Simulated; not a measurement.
**TiO2: phonons and relaxing cell and atoms**

Aim: for TiO2, 3 runs in a chain (phonons and relaxing cell and atoms).

Program: an electronic-structure code. Level of theory: DFT r2SCAN, scalar-relativistic, plane waves, PAW. These are calculated values, not measurements.

**What was measured.**

**Q: What are the cell and the bond lengths?**

A: Anatase is tetragonal, space group I4₁/amd, with compiled cell edges a = 3.7842 Å and c = 9.5146 Å [6]. A compiled EXAFS result, taken at the Ti K edge, puts the six nearest oxygens at an average of 1.97 Å from titanium [7]; the shell in fact consists of four shorter and two slightly longer bonds. The handbook density of 3.84 g/cm³ [8] is a little over 1% below what this cell implies for stoichiometric TiO₂. The density therefore suits a rough check only.

**Q: Where does direct optical absorption set in?**

A: Ellipsometry at 20 K on an undoped single crystal shows a sharp peak at 3.79 eV for light polarized perpendicular to c, with an Urbach tail below it, and a broader feature at 4.61 eV [5]. For light polarized along c the peak is at 4.13 eV [5]. The 3.79 and 4.13 eV peaks stay in place in a crystal n-doped to 2 × 10¹⁹ cm⁻³ [5]. The source reports strongly bound excitons in anatase [5], so the 3.79 eV peak is not the direct quasiparticle gap, which lies higher by roughly 0.2 eV. The smallest gap is indirect and lies below the peak.

**Q: Where are the Raman lines?**

A: In a commercial powder with crystallites of about 200 nm, excited at 514.5 nm, the Eg modes are at 143.0 (at 298 K), 197.8 and 638.4 cm⁻¹, and the lower B1g mode is at 394.8 cm⁻¹, all at room temperature and within ±0.6 cm⁻¹ [2]. A single position, 516.1 cm⁻¹, is given for both A1g and the upper B1g mode [2], so it cannot test the splitting between them.

**Q: How do the infrared modes respond to strain?**

A: Single-crystal values quoted from earlier work put the two transverse Eu modes at 262.0 and 435 cm⁻¹, and the A2u mode at 367 cm⁻¹ [9]. Epitaxial films on (110) NdGaO₃, stretched in the plane and compressed along c, have lower Eu frequencies at room temperature. In a 20 nm film strained by 1.67% along a and 1.44% along b, the lower mode is at 242.7 or 244.6 cm⁻¹, depending on polarization, and the upper one at 425.8 or 424.9 cm⁻¹ [9]. In films of 80 and 100 nm, with strains of 0.8% or less, the lower mode lies between 252.8 and 257.3 cm⁻¹ [9]. The source regards the shifts in these two films as equal within error, and argues from the small Eu shifts that a dramatic softening of the A2u mode is unlikely [9].

**Q: What is its thermochemistry at room temperature?**

A: Compiled values give an enthalpy of formation from the elements of −224.6 kcal/mol at 298.15 K [1], a standard entropy of 49.9 J/(mol K) at 298 K [3] and a heat capacity Cp of 55.3 J/(mol K) at 298.15 K [4]. The enthalpy is too coarse a test for the energy difference between anatase and rutile, which is only a few kJ/mol.

Sources

[1] a printed reference work, on thermochemical properties of inorganic elements and compounds
[2] "Contactless Temperature Sensing at the Microscale Based on Titanium Dioxide Raman Thermometry" (2021, doi:10.3390/bios11040102)
[3] a printed reference work, on thermochemistry of titanium hydride, halides, oxides, carbide, nitride
[4] a printed reference work, on heat capacities of inorganic compounds
[5] "Strongly bound excitons in anatase TiO2 single crystals and nanoparticles" (2016, arXiv:1601.01244)
[6] a printed reference work, on octahedral connectivity and titanium dioxide polymorph structures
[7] a printed reference work, on structure of silica sonogels and aerogels
[8] a printed reference work, on physical properties and thermochemistry of common oxides
[9] "No clear evidence of ferroelectric order in tensile-strained anatase-TiO2 thin films grown on (110) NdGaO3 substrates" (2016, arXiv:1602.02571)

The values used for the comparison:

From a printed reference work, textbook, for a bulk crystal of TiO2: lattice constant a 3.7842 Å; lattice constant c 9.5146 Å.

How close the calculation comes is told below.

### Step 1. Starting point

The structure is tetragonal, space group I4_1/amd (No. 141). The conventional cell has a = 3.784 Å, b = 3.784 Å, c = 9.515 Å, α = 90.00°, β = 90.00°, γ = 90.00°. Around Ti (site symmetry -4m2) lie 6 O at 1.93 to 1.98 Å. Around O (site symmetry 2mm) lie 3 Ti at 1.93 to 1.98 Å.

As a file:

```cif
data_structure
_symmetry_space_group_name_H-M 'I4_1/amd:1'
_symmetry_Int_Tables_number 141
_cell_length_a 3.7842
_cell_length_b 3.7842
_cell_length_c 9.5146
_cell_angle_alpha 90.000
_cell_angle_beta 90.000
_cell_angle_gamma 90.000
_cell_volume 136.25
loop_
_atom_site_label
_atom_site_type_symbol
_atom_site_symmetry_multiplicity
_atom_site_Wyckoff_symbol
_atom_site_fract_x
_atom_site_fract_y
_atom_site_fract_z
_atom_site_occupancy
Ti1 Ti 4 a 0.00000 0.00000 0.00000 1
O1 O 8 e 0.00000 0.00000 0.20810 1
```

The structure rests on an entry of the Crystallography Open Database; cell or positions may have been set otherwise for this series.

### Step 2. Phonons: TiO2, no spin

The input, input.yaml:

```yaml
crystal:
  lattice:
    - [-1.8921, 1.8921, 4.7573]
    - [1.8921, -1.8921, 4.7573]
    - [1.8921, 1.8921, -4.7573]
  atoms:
    - { symbol: Ti, position: [0.0, 0.0, 0.0] }
    - { symbol: Ti, position: [0.75, 0.25, 0.5] }
    - { symbol: O, position: [0.2081, 0.2081, 0.0] }
    - { symbol: O, position: [0.9581, 0.4581, 0.5] }
    - { symbol: O, position: [0.5419, 0.0419, 0.5] }
    - { symbol: O, position: [0.7919, 0.7919, 0.0] }
scf:
  occupations: { method: fixed }
output:
  forces: true
  stress: true
  eigenvalues: true
kpoints:
  mp_grid: { grid: [6, 6, 6] }
hamiltonian:
  xc: r2scan
phonons:
  method: dfpt
  dielectric: true
  rigid_motions: translations
```

The run is started by

```sh
$ dft run input.yaml --threads 8 --pin off --max-ram 32768MiB --backend cpu --events-out ev --progress --plain --runs-dir out
```

Standard output:

```text
Warning: RAYON_NUM_THREADS=8 ignored (pool sized by the plan → 8); use --threads N
Engine: dft, x86_64-unknown-linux-gnu
Pseudopotentials: kind: paw
Pseudopotential: Ti, paw, valence charge 12, recommended cutoff 500 eV (meta_gga), Ti.paw
Pseudopotential: O, paw, valence charge 6, recommended cutoff 500 eV (meta_gga), O.paw
Functional definition: r2SCAN
  parameter k0 = 0.174
  parameter k1 = 0.065
  parameter a1 = 4.9479
  exchange = r2scan_x(k0 = k0, k1 = k1, a1 = a1)
  correlation = r2scan_c
Crystal: 6 atoms, lattice volume = 68.125 Å³
Basis set: ecut = 500 eV, 1693 PW (Γ), exchange–correlation on 240×240×240 points (216 copies of the dense FFT grid, shifted against one another)
Bands: 30, of which v1, the nominal top of the filled ones, is band 24 counted from 1 (23 counted from 0)
Symmetry: 16 space group operations
k-points: 112 of 216 (irreducible under 1 space group operation, time reversal used)
Non-local potential: Ti, projectors of the file, l = 0: 3, l = 1: 2, l = 2: 3, l = 3: 1
Non-local potential: O, projectors of the file, l = 0: 2, l = 1: 2, l = 2: 1
PAW form: soft (Blöchl's): semilocal exchange-correlation on the pseudo side does not see the compensation charge
PAW frozen core: Ti, regenerated for the run's functional (the file was generated under x = pbe(κ = 0.804, μ = 0.2195149727645171), c = pbe(β = 0.06672455060314922))
PAW frozen core: O, regenerated for the run's functional (the file was generated under x = pbe(κ = 0.804, μ = 0.2195149727645171), c = pbe(β = 0.06672455060314922))
PAW one-centre angular grid: Ti, 590 points (default); XC on 160 Gauss nodes
PAW one-centre angular grid: O, 302 points (default); XC on 160 Gauss nodes
Initial density: superposition of atomic densities (neutral atoms: chi_scale 0, normalization atom), corrected by the library's trained network
Initial wavefunctions: pseudopotential atomic-orbital guess
Functional: x = r2scan, c = r2scan; τ floored in thin density (d = 2e-4 eV/Å³)
SCF iter   1: F=—  HF=-7292.639022 eV  |F-HF|=—  |Δ(HF+E_count)|=         —  Δρ=2.71e-2  dr2=5.84e-1  dr2_τ=3.98e-1  ethr=1.77e-3  ⟨swp⟩=4.1  Hψ=12545  notcnv=0  defer=233
preconditioner: auto → none  [insulator: Δε(μ)=3.065 eV  Ē_g=10.808 eV  n_scr=14 (ndim 8)  ℏωp=25.4 eV  f_vac=0.101  ε∞_Penn≈6.5]
SCF iter   2: F=—  HF=-7292.823818 eV  |F-HF|=—  |Δ(HF+E_count)|=   1.85e-1  Δρ=3.65e-2  dr2=8.58e-1  dr2_τ=1.03e-1  ethr=1.22e-3  ⟨swp⟩=2.9  Hψ=7356  notcnv=0  defer=365
SCF iter   3: F=—  HF=-7292.661764 eV  |F-HF|=—  |Δ(HF+E_count)|=   1.62e-1  Δρ=6.34e-3  dr2=1.11e-2  dr2_τ=1.29e-3  ethr=1.22e-3  ⟨swp⟩=2.0  Hψ=4989  notcnv=0  defer=197
SCF iter   4: F=—  HF=-7292.662661 eV  |F-HF|=—  |Δ(HF+E_count)|=   8.96e-4  Δρ=2.31e-3  dr2=3.92e-3  dr2_τ=2.55e-4  ethr=2.31e-5  ⟨swp⟩=2.5  Hψ=4969  notcnv=0  defer=444
SCF iter   5: F=—  HF=-7292.661931 eV  |F-HF|=—  |Δ(HF+E_count)|=   7.30e-4  Δρ=3.12e-4  dr2=5.28e-5  dr2_τ=3.54e-6  ethr=8.16e-6  ⟨swp⟩=2.0  Hψ=4742  notcnv=0  defer=444
SCF iter   6: F=—  HF=-7292.661937 eV  |F-HF|=—  |Δ(HF+E_count)|=   5.78e-6  Δρ=3.59e-5  dr2=2.67e-7  dr2_τ=7.94e-8  ethr=1.10e-7  ⟨swp⟩=2.0  Hψ=4520  notcnv=0  defer=206
SCF iter   7: F=—  HF=-7292.661937 eV  |F-HF|=—  |Δ(HF+E_count)|=   9.75e-7  Δρ=2.82e-5  dr2=6.96e-7  dr2_τ=2.30e-8  ethr=5.57e-10  ⟨swp⟩=2.0  Hψ=6044  notcnv=0  defer=190
SCF iter   8: F=—  HF=-7292.661937 eV  |F-HF|=—  |Δ(HF+E_count)|=   1.27e-7  Δρ=2.01e-6  dr2=3.37e-9  dr2_τ=4.49e-11  ethr=5.57e-10  ⟨swp⟩=2.8  Hψ=6228  notcnv=0  defer=190
SCF iter   9: F=-7292.661937 eV  HF=-7292.661937 eV  |F-HF|=9.09e-13  |Δ(HF+E_count)|=  4.51e-10  Δρ=2.36e-7  dr2=2.09e-11  dr2_τ=3.10e-12  ethr=1.00e-12  ⟨swp⟩=10.9  Hψ=21044  notcnv=0
SCF 1 converged in 9 iterations: F = -7292.661937 eV  dr2 = 2.09e-11
NSCF: frozen V_eff on 4 k-points
DFPT response loops at Γ: preconditioner auto → Resta (q_TF=auto, 2.574 Å⁻¹)  ε∞=4.9 (no band partly filled); β = 1.00, the filter's whole step (`scf.mixing.beta` (0.50) is not read by the response loops at its default; to damp them type it under 1.00, their step now; it binds the ground state too); Broyden in place of MSR1
── the response to a field inside a basis, on 6×6×6 k-points: an SCF that follows is theirs, and a resumed run solves both again ──
Bands: 25, of which v1, the nominal top of the filled ones, is band 24 counted from 1 (23 counted from 0)
k-points: 28 of 216
Initial density: handed on by an earlier stage of this run
Initial wavefunctions: pseudopotential atomic-orbital guess (no wavefunctions were taken with the density)
Eigensolver: Dense (28 Hₖ)
SCF iter   1: F=—  HF=-7292.632372 eV  |F-HF|=—  |Δ(HF+E_count)|=         —  Δρ=1.53e-4  dr2=3.12e-6  dr2_τ=7.49e-6  ethr=1.00e-1
preconditioner: auto → none  [insulator: Δε(μ)=2.593 eV  Ē_g=9.693 eV  n_scr=14 (ndim 8)  ℏωp=25.4 eV  f_vac=0.101  ε∞_Penn≈7.9]
SCF iter   2: F=—  HF=-7292.632379 eV  |F-HF|=—  |Δ(HF+E_count)|=   6.81e-6  Δρ=7.81e-5  dr2=1.16e-6  dr2_τ=7.73e-7  ethr=6.49e-9
SCF iter   3: F=—  HF=-7292.632381 eV  |F-HF|=—  |Δ(HF+E_count)|=   1.56e-6  Δρ=6.28e-5  dr2=1.98e-6  dr2_τ=2.99e-7  ethr=2.42e-9
SCF iter   4: F=-7292.632380 eV  HF=-7292.632380 eV  |F-HF|=1.61e-8  |Δ(HF+E_count)|=   2.75e-7  Δρ=7.83e-6  dr2=1.49e-8  dr2_τ=8.65e-9  ethr=2.42e-9
SCF 1 converged in 4 iterations: F = -7292.632380 eV  dr2 = 1.49e-8
DFPT response loops at Γ: preconditioner auto → Resta (q_TF=auto, 2.574 Å⁻¹)  ε∞=4.8 (no band partly filled); β = 1.00, the filter's whole step (`scf.mixing.beta` (0.50) is not read by the response loops at its default; to damp them type it under 1.00, their step now; it binds the ground state too); Broyden in place of MSR1
SCF converged after 9 iterations
Free energy (F): -7292.661937 eV
Harris-Foulkes:  -7292.661937 eV  (|F-HF|=9.09e-13)
Internal energy: -7292.661937 eV  (E = F + TS)
E sigma→0 (E₀):  -7292.661937 eV
Fermi energy:    6.924633 eV
--- Per-component energies (eV) ---
  E_band       = -505.831116
  E_kinetic    = 1252.060691
  E_local      = -3562.895471  (includes V_loc(G=0)·N_el)
  E_nonlocal   = 191.967696
  E_hartree    = 1379.503191
  E_xc         = -482.805212
  E_vxc        = -693.436912  (∫ρ·V_xc dr)
  E_paw        = -2747.667257  (= ΣΔE_a)
  E_vpaw       = -498.395825  (= ΣTr[D̂ρ^β])
  E_aug_tail   = 0.004655  (compensation charges beyond the density's cutoff)
  E_vtau       = 45.857694  (kinetic-family band-sum trace: ∫τ·v_τ [+ j·A + Jᵃ·Aᵃ] dr)
  E_ewald      = -3322.195552
  E_core_change = -0.634678  (= ΣΔE_core)
  E_smearing   = -0.000000  (= −TS)
  E_closure    = -0.000000  (closes the sum)
  Σ components = -7292.661937   (vs F -7292.661937, Δ=0.00e0)
--- Forces (eV/Å), atoms counted from 1 ---
  atom   1  Ti     0.00000000     0.00000000    -0.00000000
  atom   2  Ti    -0.00000000    -0.00000000     0.00000000
  atom   3  O     -0.00000000     0.00000000     0.00891718
  atom   4  O     -0.00000000     0.00000000     0.00891718
  atom   5  O      0.00000000    -0.00000000    -0.00891718
  atom   6  O      0.00000000     0.00000000    -0.00891718
  max |Σ_I F_I| component: 9.84e-28 eV/Å
--- Stress (GPa, compression-positive) ---
        0.219991       0.000000       0.000000
        0.000000       0.219991      -0.000000
        0.000000      -0.000000       1.111527
  P = ⅓ Tr σ = 0.5172 GPa (5.172 kbar)
--- Band table (eV; the first three rows and the last of 112) ---
  k-point 0: bands = ["-51.6379", "-51.5766", "-27.0433", "-26.7978", "-26.7978", "-26.7258", "-26.7258", "-26.6399", "-11.7210", "-10.7200", "-10.5660", "-10.2344", "2.9072", "3.0793", "3.0793", "3.4492", "4.8496", "4.8496", "4.8851", "6.1590", "6.1920", "6.1920", "6.4753", "6.4753", "9.4725", "10.2114", "11.3647", "11.3647", "11.3789", "11.3789"]
  k-point 1: bands = ["-51.6327", "-51.5796", "-27.0420", "-26.8480", "-26.8156", "-26.7548", "-26.7247", "-26.6320", "-11.4602", "-10.5640", "-10.4531", "-10.1566", "2.6044", "2.7766", "2.8533", "3.5120", "4.3791", "4.8877", "5.0485", "5.4236", "5.5947", "5.7734", "6.2814", "6.6881", "10.3123", "10.3955", "10.5938", "11.0614", "11.0720", "11.4045"]
  k-point 2: bands = ["-51.6193", "-51.5887", "-27.0366", "-26.9398", "-26.8476", "-26.8142", "-26.7090", "-26.6406", "-10.8554", "-10.2981", "-10.1986", "-10.0151", "2.1582", "2.3956", "2.6861", "3.6268", "3.7710", "3.8601", "3.9685", "4.2804", "4.8296", "5.9932", "6.3671", "6.8540", "10.4159", "10.6610", "10.8550", "11.1693", "11.6697", "11.9832"]
  k-point 111: bands = ["-51.6073", "-51.6073", "-26.8453", "-26.8453", "-26.8210", "-26.8210", "-26.7023", "-26.7023", "-11.1355", "-11.1355", "-10.5075", "-10.5075", "3.1697", "3.1697", "3.1712", "3.1712", "4.8868", "4.8868", "5.5732", "5.5732", "5.6674", "5.6674", "6.8320", "6.8320", "9.8295", "9.8295", "11.1444", "11.1444", "11.6183", "11.6183"]
--- Phonons (Γ-DFPT): 5 representative perturbations + reference, on 112 of 216 k-points (Σ response iterations 41) ---
  k mesh reduced under 1 symmetry operation, with k and −k counted as one. Each operation leaves every solved perturbation unchanged. A smaller set is not considered because the functional reads the kinetic-energy density
  ASR residual: 1.909e-4 → 0.000e0 eV/Å²; symmetrization residual: 1.834e-5 eV/Å²
  ASR residual per site (eV/Å²): 1.91e-4 1.91e-4 1.70e-4 1.70e-4 1.70e-4 1.70e-4
  Γ frequencies (cm⁻¹): 0.00 0.00 0.00 135.61 135.61 184.62 184.62 234.11 234.11 342.71 388.07 426.03 426.03 507.99 525.77 552.33 629.03 629.03
  ε∞ (high-frequency dielectric tensor):
        6.158379    -0.000000     0.000000
       -0.000000     6.158379     0.000000
        0.000000     0.000000     5.729656
  ε⁰ (static dielectric tensor: ions relaxed, cell fixed):
       58.640378     0.000000     0.000000
        0.000000    58.640378     0.000000
        0.000000     0.000000    26.374162
  ε⁰ − ε∞ (ionic part):
       52.481999     0.000000     0.000000
        0.000000    52.481999     0.000000
        0.000000     0.000000    20.644506
  softest optical mode at Γ: 135.61 cm⁻¹; the repairs (sum rule, projections) moved no ω² at Γ by more than (2.92 cm⁻¹)²
  Born effective charges Z* (e; rows j = field, columns β = displacement):
    site 0:
         6.42238   -0.00000    0.00000
        -0.00000    6.42238   -0.00000
         0.00000   -0.00000    5.67368
    site 1:
         6.42238   -0.00000    0.00000
        -0.00000    6.42238   -0.00000
         0.00000    0.00000    5.67368
    site 2:
        -1.13107    0.00000   -0.00000
         0.00000   -5.29131    0.00000
         0.00000    0.00000   -2.83684
    site 3:
        -5.29131    0.00000   -0.00000
        -0.00000   -1.13107    0.00000
        -0.00000   -0.00000   -2.83684
    site 4:
        -1.13107    0.00000   -0.00000
         0.00000   -5.29131   -0.00000
         0.00000    0.00000   -2.83684
    site 5:
        -5.29131   -0.00000   -0.00000
        -0.00000   -1.13107    0.00000
        -0.00000   -0.00000   -2.83684
  Z* charge neutrality: 5.684e-3 e pre-enforcement
  solved inside a basis spanned on kpoints, on 6×6×6 k-points, its susceptibility summed on 8×8×12: ε∞ is read to err by 2.1e-2, Z* by 2.6e-2 e (field_mesh: kpoints solves on kpoints); Z* is corrected for what the basis lacks
  optical modes at Γ without the LO–TO term, one row a degenerate level:
      ω (cm⁻¹)  modes    IR ((D/Å)²/amu)
        135.61      2             0.0000
        184.62      2             0.0000
        234.11      2           155.7818
        342.71      1            77.4496
        388.07      1             0.0000
        426.03      2            92.6113
        507.99      1             0.0000
        525.77      1             0.0000
        552.33      1             0.0000
        629.03      2             0.0000
  optical modes at Γ + LO–TO along q̂ = [1.0000, 0.0000, 0.0000]:
      ω (cm⁻¹)  modes    IR ((D/Å)²/amu)
        135.61      2             0.0000
        184.62      2             0.0000
        234.11      1            77.8909
        342.71      1            77.4496
        357.86      1             1.2591
        388.07      1             0.0000
        426.03      1            46.3057
        507.99      1             0.0000
        525.77      1             0.0000
        552.33      1             0.0000
        629.03      2             0.0000
        860.02      1           122.9375
  optical modes at Γ + LO–TO along q̂ = [0.0000, 1.0000, 0.0000]:
      ω (cm⁻¹)  modes    IR ((D/Å)²/amu)
        135.61      2             0.0000
        184.62      2             0.0000
        234.11      1            77.8909
        342.71      1            77.4496
        357.86      1             1.2591
        388.07      1             0.0000
        426.03      1            46.3057
        507.99      1             0.0000
        525.77      1             0.0000
        552.33      1             0.0000
        629.03      2             0.0000
        860.02      1           122.9375
  optical modes at Γ + LO–TO along q̂ = [0.0000, 0.0000, 1.0000]:
      ω (cm⁻¹)  modes    IR ((D/Å)²/amu)
        135.61      2             0.0000
        184.62      2             0.0000
        234.11      2           155.7818
        388.07      1             0.0000
        426.03      2            92.6113
        507.99      1             0.0000
        525.77      1             0.0000
        552.33      1             0.0000
        629.03      2             0.0000
        735.29      1            77.4496
```

Wall time 2.2 min (8 threads of Intel Xeon Platinum 8488C (Sapphire Rapids), shared host); peak memory 4.3 GiB.

Optical levels at the zone centre, without the three acoustic modes and without the macroscopic field of LO modes (i: imaginary):

```csv
cm⁻¹,modes,IR intensity ((D/Å)²/amu)
136,2,0.00
185,2,0.00
234,2,155.78
343,1,77.45
388,1,0.00
426,2,92.61
508,1,0.00
526,1,0.00
552,1,0.00
629,2,0.00
```

Born effective charges (e), diagonal parts, one row a distinct site:

```csv
atom,Z*xx,Z*yy,Z*zz,mean
Ti1,6.42,6.42,5.67,6.17
O3,-1.13,-5.29,-2.84,-3.09
```

Each polar mode adds Δε = (4.92064×10⁷/V)·S/ν² along x (S its oscillator strength in e²/amu, ν in cm⁻¹, V = 68.13 Å³):

```csv
ν (cm⁻¹),S_xx,Δε
234.1,3.3762,44.49
426.0,2.0071,7.99
```

The sum is 52.48; with ε∞,xx = 6.16 that makes 58.64, and the run's static tensor has 58.64.

For a wave vector along x the longitudinal modes lie at 358, 860 cm⁻¹. The Lyddane–Sachs–Teller product Π(ν_LO/ν_TO)² = 9.52 matches ε0/ε∞ = 9.52.

(Continued in part 2 of 3.)
